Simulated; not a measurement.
**One shape, several levels: SF2 (SMILES FSF)**

Wanted: a comparison of 6 runs (UPBE/STO-3G, revPBE/STO-3G, RPA@PBE/STO-3G, UMP2/STO-3G, CCSDT(Q)/STO-3G, UCCSD(T)/STO-3G) of SF2. 

The calculation is run with an electronic-structure code.

39 further runs of the same task are left out: 4 that didn't finish, 35 set aside as unsound or not needed.

**What is known from experiment.**

Sulfur difluoride (SF$_2$), free molecule

Sulfur difluoride is a bent triatomic molecule with a singlet ground state, $\tilde{X}\,^1A_1$ [5]. The data below refer to the gas, except for one set of vibrational frequencies measured in a matrix.

Microwave spectroscopy gives an S–F bond length of $1.5921$ Å and an F–S–F angle of $98.20^\circ$, as compiled in a reference work [2]. A second compilation lists $158.8$ pm and $98^\circ$ [1]. The two lengths differ by about $0.4$ pm, while the angles agree to the nearest degree.

The electric dipole moment is tabulated as $3.50 \times 10^{-30}$ C m [3] and as $1.05$ D [4], which are the same value to the precision quoted.

For the vibrational fundamentals of the ground state, a compilation of gas-phase spectroscopy gives $840$ cm$^{-1}$ for the symmetric stretch $\nu_1$, $357$ cm$^{-1}$ for the bend $\nu_2$ and $809$ cm$^{-1}$ for the antisymmetric stretch $\nu_3$ [7]. Later high-resolution work on the gas places $\nu_3$ a few wavenumbers higher. Compiled values for the matrix-isolated molecule are $825.4$, $357.5$ and $799.2$ cm$^{-1}$ in the same order [6]. The matrix values of the two stretches are thus lower by about $15$ and $10$ cm$^{-1}$, whereas the bend is almost unchanged. Anharmonicity puts the observed stretching fundamentals below the corresponding harmonic frequencies, by roughly $10$ cm$^{-1}$.

Three $5p$ Rydberg states have been observed by mass-selective (3+1) resonance-enhanced multiphoton ionization of $^{32}$SF$_2$, made by a pulsed discharge through SF$_6$ and argon in a molecular beam [5]. Their 0–0 band origins, given as three-photon energies above the vibrationless level of the ground state, are $71837$ cm$^{-1}$ for $\tilde{K}(5p_1)$, $72134$ cm$^{-1}$ for $\tilde{L}(5p_2)$ and $72336$ cm$^{-1}$ for $\tilde{M}(5p_3)$ [5]. These are energies between vibrational levels, and neither vertical excitation energies nor maxima of one-photon absorption. The symmetric S–F stretch, read from the band intervals of each progression, is $915$ cm$^{-1}$ in $\tilde{K}$, $912$ cm$^{-1}$ in $\tilde{L}$ and $926$ cm$^{-1}$ in $\tilde{M}$ [5]. These three frequencies describe the excited states and are to be compared with calculations on those states, not on the ground state.

Sources

[1] a printed reference work, on bonding and geometry of period 3 fluorides
[2] a printed reference work, on gas-phase molecular structures of inorganic molecules
[3] a printed reference work, on dipole and quadrupole moments of gas molecules
[4] a printed reference work, on electric dipole moments of small molecules
[5] "Observation of the 5p Rydberg states of sulfur difluoride radical by resonance-enhanced multiphoton ionization spectroscopy" (2008, arXiv:0808.1200)
[6] a printed reference work, on vibrational frequencies of triatomic metal halide molecules
[7] a printed reference work, on vibrational frequencies of triatomic metal halides

The runs below aren't set against these values.

## (1) The molecule

SF2 has 3 atoms, charge 0, and is taken as a singlet. SMILES: `FSF`. The F3–S2 distance was set to 1.988 Å, away from the relaxed value.

Bond lengths: F1–S2 1.590 Å. A long bond or contact: S2–F3 1.988 Å.

## (2) The energy at UPBE/STO-3G (run 1)

Input file input.yaml:

```yaml
crystal:
  periodic: [false, false, false]
  atoms:
    - {symbol: F, position_ang: [0.249206, 1.458782, 0.299133]}
    - {symbol: S, position_ang: [-0.792924, 0.468862, -0.381517]}
    - {symbol: F, position_ang: [0.161840, -1.242970, -0.050150]}
basis:
  gaussian: {orbitals: STO-3G}
magnetization: {spin_polarized: true, initial_magnetization: 0}
hamiltonian: {xc: pbe}
accuracy: high
```

Run with:

```console
$ dft run input.yaml --threads 1 --pin off --max-ram 3480MiB --events-out events.jsonl --progress --plain --runs-dir runs
```

The program printed:

```text
Warning: RAYON_NUM_THREADS=1 ignored (pool sized by the plan → 1); use --threads N
Functional definition: PBE
  name "PBE"
  parameter kappa = 0.804
  parameter beta = 0.06672455060314922
  exchange = pbe_x(kappa = kappa, mu = beta*pi^2/3)
  correlation = pbe_c(beta = beta)
327 factors; integrals over basis functions are off by at most 2.8e-8 eV
mean field evaluation 1: about -16055.4664 eV, gradient 1.2e1 eV
mean field evaluation 2: about -15992.5706 eV, gradient 9.6e1 eV
mean field evaluation 4: about -16056.8103 eV, gradient 3.6e0 eV
mean field evaluation 8: about -16056.8901 eV, gradient 1.1e-1 eV
mean field evaluation 16: about -16056.8902 eV, gradient 1.9e-6 eV
mean field -16056.89018533 eV, -590.0798305599 hartree, gradient 4.9e-9 eV, S^2 0.000000; 2 other end points of the search recorded, 0 dependent functions left out
reference -16056.89018620 eV, -590.0798305920 hartree; 17, 17 occupied and 2, 2 virtual orbitals, 327 factors
Total energy: -16056.89018620 eV, -590.0798305920 hartree
```

Run time: 1.2 s. Hardware: 1 thread of Arm Neoverse V2, shared host; peak memory 0.12 GiB.

## (3) The energy at revPBE/STO-3G (run 2)

Input file molecule.yaml:

```yaml
crystal:
  periodic: [false, false, false]
  atoms:
    - {symbol: F, position_ang: [0.249206, 1.458782, 0.299133]}
    - {symbol: S, position_ang: [-0.792924, 0.468862, -0.381517]}
    - {symbol: F, position_ang: [0.161840, -1.242970, -0.050150]}
basis:
  gaussian: {orbitals: STO-3G}
hamiltonian: {xc: {name: revPBE}}
accuracy: high
```

Run with:

```console
$ dft run molecule.yaml --threads 1 --pin off --max-ram 3480MiB --events-out events.jsonl --progress --plain --runs-dir runs
```

The program printed:

```text
Warning: RAYON_NUM_THREADS=1 ignored (pool sized by the plan → 1); use --threads N
Functional definition: revPBE
  name "revPBE"
  parameter kappa = 1.245
[... 3 set-up lines as earlier in the session ...]
327 factors; integrals over basis functions are off by at most 2.8e-8 eV
mean field evaluation 1: about -16062.2214 eV, gradient 1.7e1 eV
mean field evaluation 2: about -16000.3902 eV, gradient 1.4e2 eV
mean field evaluation 4: about -16063.5792 eV, gradient 4.9e0 eV
mean field evaluation 8: about -16063.6498 eV, gradient 1.5e-1 eV
mean field evaluation 16: about -16063.6500 eV, gradient 2.7e-6 eV
mean field -16063.64995684 eV, -590.3282475810 hartree, gradient 8.0e-9 eV, S^2 0.000000; 0 other end points of the search recorded, 0 dependent functions left out
reference -16063.64995793 eV, -590.3282476210 hartree; 17, 17 occupied and 2, 2 virtual orbitals, 327 factors
Total energy: -16063.64995793 eV, -590.3282476210 hartree
```

Wall time 0.68 s (1 thread of Arm Neoverse V2, shared host).

Runs 3 to 4 aren't shown in full; the table further down has their settings and results.

## (4) A single-point energy at CCSDT(Q)/STO-3G (run 5)

Input file in.yaml:

```yaml
crystal:
  periodic: [false, false, false]
  atoms:
    - symbol: F
      position_ang: [0.249206, 1.458782, 0.299133]
    - symbol: S
      position_ang: [-0.792924, 0.468862, -0.381517]
    - symbol: F
      position_ang: [0.161840, -1.242970, -0.050150]
basis:
  gaussian:
    orbitals: STO-3G
correlation:
  method: ccsdt_q
  frozen_orbitals: {F: 1, S: 5}
accuracy: high
scf:
  omitted_lower_state_checks: [cluster_reference, increment]
```

Run with:

```console
$ dft run in.yaml --threads 1 --pin off --max-ram 3480MiB --events-out events.jsonl --progress --plain --runs-dir runs
```

The program printed:

```text
Warning: RAYON_NUM_THREADS=1 ignored (pool sized by the plan → 1); use --threads N
[... 11 lines left out ...]
7 core orbitals not correlated: weight in the atoms' cores, before any rotation towards them, 1.000 or more for the frozen orbitals, at most 0.000 for the correlated occupied ones
[... 39 lines left out ...]
WARN: these amplitudes may be one of several solutions (largest doubles amplitude 0.32, level shift 0.44 eV)
Total energy: -16033.86109524 eV, -589.2335271088 hartree
Checks for a lower state left out: cluster_reference, increment
```

Run time: 0.28 s. Hardware: 1 thread of Arm Neoverse V2, shared host.

## (5) The energy at UCCSD(T)/STO-3G (run 6)

Edit in.yaml of step 4 so:

```diff
@@ -12,4 +12,6 @@
     orbitals: STO-3G
+magnetization:
+  spin_polarized: true
 correlation:
-  method: ccsdt_q
+  method: ccsd_t
   frozen_orbitals: {F: 1, S: 5}
```

Run with:

```console
$ dft run in.yaml --threads 1 --pin off --max-ram 3480MiB --events-out events.jsonl --progress --plain --runs-dir runs
```

The program printed:

```text
Warning: RAYON_NUM_THREADS=1 ignored (pool sized by the plan → 1); use --threads N
[... 17 lines left out ...]
7 core orbitals not correlated: weight in the atoms' cores, before any rotation towards them, 1.000 or more for the frozen orbitals, at most 0.000 for the correlated occupied ones
[... 41 lines left out ...]
Total energy: -16033.81755052 eV, -589.2319268698 hartree
Checks for a lower state left out: cluster_reference, increment
```

Run time: 0.63 s. Hardware: 1 thread of Arm Neoverse V2, shared host.

## (6) All runs side by side

| run | level | frozen core orbitals | energy (Eh) | wall time |
| --- | --- | --- | --- | --- |
| 1 | UPBE/STO-3G | – | -590.079831 | 1.2 s |
| 2 | revPBE/STO-3G | – | -590.328248 | 0.68 s |
| 3 | RPA@PBE/STO-3G | 7 | -589.284994 | 1.1 s |
| 4 | UMP2/STO-3G | 7 | -589.179039 | 0.48 s |
| 5 | CCSDT(Q)/STO-3G | 7 | -589.233527 | 0.28 s |
| 6 | UCCSD(T)/STO-3G | 7 | -589.231927 | 0.63 s |

## (7) What came out

| quantity | value |
| --- | --- |
| run 6: total energy | -589.23193 Eh |
| run 6: correlation energy (7 core orbitals frozen) | -90.1 mEh |
| run 6: (T) correction | -2.43 mEh |
| run 6: ⟨S²⟩ of the reference determinant | 0.643 |
| run 6: T1 diagnostic | 0.065 |

What this shows: Totals of different functionals can't be ranked against each other. In run 5 the log says that unrestricted orbitals would lower the reference, so the values rest on an unstable closed-shell determinant (other closed-shell runs at this shape may share the fault). In runs 1, 2, 3, 4, 5, 6 the basis is minimal, so the values are rough. Spin contamination of the reference: run 4 ⟨S²⟩ = 0.64, run 6 ⟨S²⟩ = 0.64. Where it is this large, the reference is a mixture of spin states, and values that rest on it are in doubt. All runs together took 4.5 s, the longest 1.2 s.
